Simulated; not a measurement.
# Ti5Si3: the cost of one run

Method: DFT, PBE, plane-wave PAW, default files, scalar-relativistic, frozen cores, as far as a step names no other.

## (1) The structure to begin with

It takes space group P6_3/mcm (No. 193, hexagonal). Conventional cell: a = 7.465 Å, b = 7.465 Å, c = 5.162 Å, α = 90.00°, β = 90.00°, γ = 120.00°. Around Ti (site symmetry 32) lie 2 Ti at 2.58 Å and 6 Si at 2.62 Å. Ti (site symmetry m2m) is surrounded by 5 Si at 2.60 to 2.88 Å and 10 Ti at 2.97 to 3.22 Å. Around Si (site symmetry m2m) lie 9 Ti at 2.60 to 2.88 Å.

Structure file:

```
Ti Si
1.0
     7.46500    0.00000    0.00000
    -3.73250    6.46488    0.00000
     0.00000    0.00000    5.16200
Ti Si
10 6
Direct
  0.33333 0.66667 0.00000
  0.66667 0.33333 0.50000
  0.66667 0.33333 0.00000
  0.33333 0.66667 0.50000
  0.23000 0.00000 0.25000
  0.23000 0.23000 0.75000
  0.00000 0.23000 0.25000
  0.77000 0.00000 0.75000
  0.77000 0.77000 0.25000
  0.00000 0.77000 0.75000
  0.60000 0.00000 0.25000
  0.60000 0.60000 0.75000
  0.00000 0.60000 0.25000
  0.40000 0.00000 0.75000
  0.40000 0.40000 0.25000
  0.00000 0.40000 0.75000
```

The earlier run gave: no gap over 0.1 eV on the mesh, largest force 1.200 eV/Å, pressure -1.5 GPa.

Like atoms gathered into sites:

| site | atoms | first shell | V_zz (10²¹ V/m²) | η | C_Q (MHz) |
| --- | --- | --- | --- | --- | --- |
| Ti1 | 1, 2, 3, 4 | 2 Ti at 2.58 Å, 6 Si at 2.62 Å | -1.69 | 0.00 | -10.1 (⁴⁹Ti) |
| Ti5 | 5, 6, 7, 8, … | 5 Si at 2.60–2.88 Å, 10 Ti at 2.97–3.22 Å | -3.20 | 0.05 | -19.1 (⁴⁹Ti) |
| Si | 11, 12, 13, 14, … | 9 Ti at 2.60–2.88 Å, 2 Si at 2.98 Å | 3.65 | 1.00 | – |

C_Q = eQV_zz/h, which is 24.18 MHz for Q = 1 b and V_zz = 10²¹ V/m²; η = (V_xx − V_yy)/V_zz. Q values from Pyykkö, Mol. Phys. 116, 1328 (2018). A dash under C_Q marks elements without a common quadrupolar isotope.

## (2) Z stretched by +2 %, ions relaxed

Contents of input.yaml:

```yaml
crystal:
  lattice:
    - [7.4650001562, 0.0, 0.0]
    - [-3.7325000781, 6.4648797745, 0.0]
    - [0.0, 0.0, 5.26524]
  atoms:
    - { symbol: Ti, position: [0.3333333333, 0.6666666667, 0.0] }
    - { symbol: Ti, position: [0.6666666667, 0.3333333333, 0.5] }
    - { symbol: Ti, position: [0.6666666667, 0.3333333333, 0.0] }
    - { symbol: Ti, position: [0.3333333333, 0.6666666667, 0.5] }
    - { symbol: Ti, position: [0.2507051726, 0.0, 0.25] }
    - { symbol: Ti, position: [0.2507051726, 0.2507051726, 0.75] }
    - { symbol: Ti, position: [0.0, 0.2507051726, 0.25] }
    - { symbol: Ti, position: [0.7492948274, 0.0, 0.75] }
    - { symbol: Ti, position: [0.7492948274, 0.7492948274, 0.25] }
    - { symbol: Ti, position: [0.0, 0.7492948274, 0.75] }
    - { symbol: Si, position: [0.6082865024, 0.0, 0.25] }
    - { symbol: Si, position: [0.6082865024, 0.6082865024, 0.75] }
    - { symbol: Si, position: [0.0, 0.6082865024, 0.25] }
    - { symbol: Si, position: [0.3917134976, 0.0, 0.75] }
    - { symbol: Si, position: [0.3917134976, 0.3917134976, 0.25] }
    - { symbol: Si, position: [0.0, 0.3917134976, 0.75] }
kpoints:
  mp_grid: { grid: [6, 6, 7] }
scf:
  occupations: { method: fermi_dirac, width: 0.05 }
hamiltonian:
  xc: pbe
  pseudopotentials: { kind: paw, frozen_core: stored }
output:
  forces: true
  stress: true
  populations: true
  efg: { quadrupole_moments_barn: { Ti: 0.247 } }
relax:
  f_tol: 0.02
  max_steps: 60
```

Started as:

```sh
$ dft run input.yaml --threads 4 --pin off --max-ram 8192MiB --backend cpu --events-out ev --progress --plain --runs-dir out
```

What time and memory should one allow on 4 threads of Intel Xeon 6975P-C (Granite Rapids), shared host?

About 25 s, with a peak of 1.2 GiB.
